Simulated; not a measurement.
# GaN: single point

The task, for GaN: one run (single point).

Program: an electronic-structure code. Level of theory: DFT LDA, scalar-relativistic, plane waves, PAW. These are calculated values, not measurements.

**Measured values to compare with.**

Reference works give room-temperature lattice constants of a = 3.189 Å and c = 5.185 Å [3] and a density of 6.1 g/cm³ [7]. Electron microscopy and diffraction on an epitaxial film on AlN-buffered sapphire gave spacings of 2.59 Å for (0002) and 2.76 Å for (10-10) [14], which match these constants to the precision quoted. The compiled linear expansion coefficients, probably means over a range above room temperature, are 3.17 × 10⁻⁶ /K along c and 5.59 × 10⁻⁶ /K along a [10]; the latter is high against the usual value of roughly 4 × 10⁻⁶ /K. A compiled Poisson's ratio of 0.378 for <0001>, from X-ray measurements of the relative changes of a and c [11], is unusual: the commonly accepted elastic constants give about 0.2 for uniaxial stress along c, and a strain ratio of about 0.5 for biaxial stress in the basal plane. Compiled Raman frequencies at room temperature are 145 (E2 low), 533 (A1 TO), 560 (E1 TO), 567 (E2 high) and 735 cm⁻¹ (A1 LO) [4]; an LO phonon energy of 91.2 meV [10] corresponds to the last of these. The molar specific heat is listed as 38 J/(mol K) at room temperature [5]. Calorimetry on solution-grown single crystals, n-type through oxygen donors, gave a Debye temperature of 863 ± 3 K from a fit between 300 and 1400 K, taken as independent of temperature and with a linear term for thermal expansion [6]. The compiled static dielectric constant is 9.5 perpendicular and 10.4 parallel to c [1], and the high-frequency constant is 5.35 [9].

The compiled band gap is 3.4 eV at 300 K and 3.5 eV at 0 K, and rises with pressure by 4.2 × 10⁻⁶ eV/bar [2]. Even the 0 K gap is lowered by zero-point motion, so a static-lattice gap should be larger. The A, B and C exciton transitions are listed at 3.4751 ± 0.0005, 3.4815 ± 0.001 and 3.493 ± 0.005 eV [4]. The corresponding exciton energies of 20 and 18.5 meV (A and B, photoreflectance) and 22.4 meV (C, photoluminescence) [4] are evidently binding energies; that of A is below the roughly 25 meV now usually accepted. Cyclotron resonance at 6 K gave an electron polaron mass of 0.22 m0 [4], which exceeds the bare band mass. An acoustic deformation potential of 8.54 eV for conduction electrons was deduced, without screening, from low-temperature mobilities of a two-dimensional electron gas [15]. In photoemission from a thick film on c-plane sapphire, Ga 3d and N 1s lie 17.67 and 394.96 eV below the valence-band maximum [8]. An A-plane film on R-plane sapphire, with the band edge extrapolated linearly to 2.06 ± 0.03 eV and Ga 3d at 19.70 eV [13], gives a Ga 3d separation in close agreement. For an unintentionally doped n-type epilayer on sapphire, a photoluminescence activation energy of 0.51 eV was interpreted as the capture barrier for DX-centre formation, with oxygen proposed as the donor [12]. That assignment is doubtful, since oxygen in GaN is known as a shallow donor at ambient pressure.

Sources

[1] a printed reference work, on semiconductor material properties and physical constants tables
[2] a printed reference work, on semiconductor band gaps and basic material parameters
[3] a printed reference work, on crystal structure and properties of common semiconductors
[4] a printed reference work, on lattice and electronic properties of gallium compounds
[5] a printed reference work, on thermal properties of wide bandgap nitride semiconductors
[6] "Heat capacity of $\alpha$-GaN: Isotope Effects" (2005, arXiv:cond-mat/0503522)
[7] a printed reference work, on crystal structures of III-V compound semiconductors
[8] "Valence band offset of β-Ga2O3/wurtzite GaN heterostructure measured by X-ray photoelectron spectroscopy" (2012, doi:10.1186/1556-276X-7-562)
[9] a printed reference work, on basic parameters of gallium nitride semiconductor
[10] a printed reference work, on material properties of III-nitride semiconductors and SiC
[11] a printed reference work, on physical properties of gallium and aluminum nitride
[12] "Metastability from Photoluminescence of n-type GaN" (2004, arXiv:cond-mat/0411224)
[13] "Band offsets of non-polar A-plane GaN/AlN and AlN/GaN heterostructures measured by X-ray photoemission spectroscopy" (2014, doi:10.1186/1556-276X-9-470)
[14] "Study of Edge and Screw Dislocation Density in GaN/Al2O3 Heterostructure" (2019, doi:10.3390/ma12244205)
[15] a printed reference work, on electron transport and Hall analysis of GaN

The values used for the comparison:

From “Studying electronic properties in GaN without electrical contacts using γ-γ vs e−-γ Perturbed Angular Correlations”, 2019, pmc:6823545, for a bulk crystal of GaN: band gap 3.503 ± 0.005 eV (direct).

How close the calculation comes is told below.

**1. The structure to begin with**

It takes space group P6_3mc (No. 186, hexagonal). The conventional cell has a = 3.189 Å, b = 3.189 Å, c = 5.185 Å, α = 90.00°, β = 90.00°, γ = 120.00°. Ga (site symmetry 3m) is surrounded by 4 N at 1.95 Å. N (site symmetry 3m) has 4 Ga at 1.95 Å as nearest neighbours.

As a file:

```cif
data_structure
_symmetry_space_group_name_H-M 'P6_3mc'
_symmetry_Int_Tables_number 186
_cell_length_a 3.1890
_cell_length_b 3.1890
_cell_length_c 5.1850
_cell_angle_alpha 90.000
_cell_angle_beta 90.000
_cell_angle_gamma 120.000
_cell_volume 45.67
loop_
_atom_site_label
_atom_site_type_symbol
_atom_site_symmetry_multiplicity
_atom_site_Wyckoff_symbol
_atom_site_fract_x
_atom_site_fract_y
_atom_site_fract_z
_atom_site_occupancy
Ga1 Ga 2 b 0.33333 0.66667 0.00000 1
N1 N 2 b 0.33333 0.66667 0.37700 1
```

**2. Single point: GaN, no spin**

input.yaml reads:

```yaml
crystal:
  lattice:
    - [3.189, 0.0, 0.0]
    - [-1.5945, 2.7617550127, 0.0]
    - [0.0, 0.0, 5.185]
  atoms:
    - { symbol: Ga, position: [0.3333333333, 0.6666666667, 0.0] }
    - { symbol: Ga, position: [0.6666666667, 0.3333333333, 0.5] }
    - { symbol: "N", position: [0.3333333333, 0.6666666667, 0.377] }
    - { symbol: "N", position: [0.6666666667, 0.3333333333, 0.877] }
scf:
  occupations: { method: gaussian, width: 0.01 }
  n_extra_bands: 10
output:
  eigenvalues: true
  eigenstates:
    kpoints:
      - [0, 0, 0]
      - [0.008791, 0, 0]
      - [0.013186, 0, 0]
      - [0.01978, 0, 0]
      - [0.026373, 0, 0]
      - [0.005075, 0.005075, 0]
      - [0.007613, 0.007613, 0]
      - [0.01142, 0.01142, 0]
      - [0.015226, 0.015226, 0]
      - [0, 0, 0.016504]
      - [0, 0, 0.024757]
      - [0, 0, 0.037135]
      - [0, 0, 0.049513]
    e_range: [-0.6, 5]
  write_density: true
  write_potential: true
  elf: true
  volumetric_format: npy
hamiltonian:
  xc: lda
kpoints:
  mp_grid: { grid: [10, 10, 6] }
```

Command:

```
$ dft run input.yaml --threads 8 --pin off --max-ram 16384MiB --backend cpu --events-out ev --progress --plain --runs-dir out
```

What it wrote, cut to the lines that bear on the results:

```text
Warning: RAYON_NUM_THREADS=8 ignored (pool sized by the plan → 8); use --threads N
scf.n_extra_bands = 10 over 18 filled bands (N_el = 36.0): the run solves 28 bands
[...]
Pseudopotentials: kind: paw
Pseudopotential: Ga, paw, valence charge 13, recommended cutoff 420 eV (normal), Ga.paw
Pseudopotential: N, paw, valence charge 5, recommended cutoff 420 eV (normal), N.paw
Functional definition: SPW92
[...]
Crystal: 4 atoms, lattice volume = 45.666 Å³
Basis set: ecut = 420 eV, 917 PW (Γ)
Bands: 28, of which v1, the nominal top of the filled ones, is band 18 counted from 1 (17 counted from 0)
Symmetry: 12 space group operations
Space group: P63mc (ITA 186), of the structure as read, at distance tolerance 3.6e-5 Å
k-points: 56 of 600 (time reversal used)
[...]
SCF iter   1: F=—  HF=-8164.184299 eV  |F-HF|=—  |Δ(HF+E_count)|=         —  Δρ=1.36e-2  dr2=8.18e-2  ethr=1.77e-3  ⟨swp⟩=5.2  Hψ=6779  notcnv=0
[...]
SCF iter   6: F=-8164.160347 eV  HF=-8164.160347 eV  |F-HF|=8.89e-9  |Δ(HF+E_count)|=   1.10e-7  Δρ=1.40e-5  dr2=8.98e-8  ethr=2.78e-10  ⟨swp⟩=6.3  Hψ=5619  notcnv=0
[...]
NSCF: frozen V_eff on 13 k-points
SCF converged after 6 iterations
Free energy (F): -8164.160347 eV
[...]
E sigma→0 (E₀):  -8164.160347 eV
Fermi energy:    10.289279 eV
[...]
--- Band table (eV; the first three rows and the last of 56) ---
  k-point 0: bands = ["-6.5236", "-5.6755", "-4.2519", "-4.2373", "-4.2373", "-4.1770", "-4.1770", "-3.9888", "-3.9888", "-3.8899", "-3.8899", "-2.4977", "2.2067", "8.2789", "8.2789", "9.2975", "9.3289", "9.3289", "11.2497", "13.4625", "18.3849", "19.0317", "19.0317", "19.8947", [...]
[...]
```

Wall time 2.4 s (8 threads of Arm Neoverse N1, shared host); peak memory 0.45 GiB.

Density in a lattice plane of the grid's cell (edges 3.19 and 5.18 Å, at 0.333 of the third edge), which holds Ga and N.

Ten even steps from ' ' (0.07 e/Å³) to '@' (41.57 e/Å³):
```
                            
                            
                            
                            
                            
                            
                            
                  ..        
                ::++==..    
                ==@@%%--    
                ::++==..    
                  ..        
                            
                            
                            
                            
                            
                            
                            
                            
```
Columns run along the first of these edges and rows up along the second, over one cell in 14 and 20 even steps from the bottom left corner. Atoms in the plane (fractional): Ga at (0.67, 0.50), N at (0.67, 0.88).

ELF in the same plane.

Values, 12 rows by 8 columns:
```
0.44 0.19 0.22 0.62 0.81 0.33 0.53 0.82
0.48 0.15 0.21 0.63 0.78 0.37 0.53 0.79
0.29 0.07 0.11 0.43 0.73 0.82 0.81 0.66
0.14 0.05 0.07 0.19 0.30 0.34 0.34 0.27
0.18 0.19 0.19 0.19 0.18 0.06 0.08 0.22
0.27 0.49 0.45 0.26 0.11 0.14 0.00 0.16
0.44 0.64 0.62 0.34 0.18 0.06 0.08 0.22
0.48 0.60 0.58 0.39 0.21 0.22 0.21 0.22
0.29 0.43 0.40 0.24 0.12 0.10 0.10 0.14
0.14 0.21 0.19 0.12 0.07 0.07 0.06 0.08
0.18 0.19 0.19 0.20 0.34 0.44 0.42 0.29
0.28 0.21 0.21 0.41 0.75 0.77 0.78 0.69
```
Columns run along the first of these edges and rows up along the second, over one cell in 8 and 12 even steps from the bottom left corner. Atoms in the plane (fractional): Ga at (0.67, 0.50), N at (0.67, 0.88).

Both are smooth fields of the valence electrons: close to the nuclei they are not physical.

The highest ELF values outside the cores: 0.85 in the shell around N, 0.6 Å from N.

**3. Summary of results**

| step | volume (Å³/atom) | pressure (GPa) | energy (eV) | gap on the mesh (eV) | time |
| --- | --- | --- | --- | --- | --- |
| 2 | 11.42 | n/a | -8164.160 | 1.92 | 2.4 s |

**Reading.** A measured gap of GaN is 3.503 eV (direct; quoted in “Studying electronic properties in GaN without electrical contacts using γ-γ vs e−-γ Perturbed Angular Correlations”, 2019, pmc:6823545); the calculated 1.92 eV misses it by -1.58 eV. It is a Kohn-Sham gap, without temperature or zero-point motion. Semilocal functionals usually fall short of measured gaps.
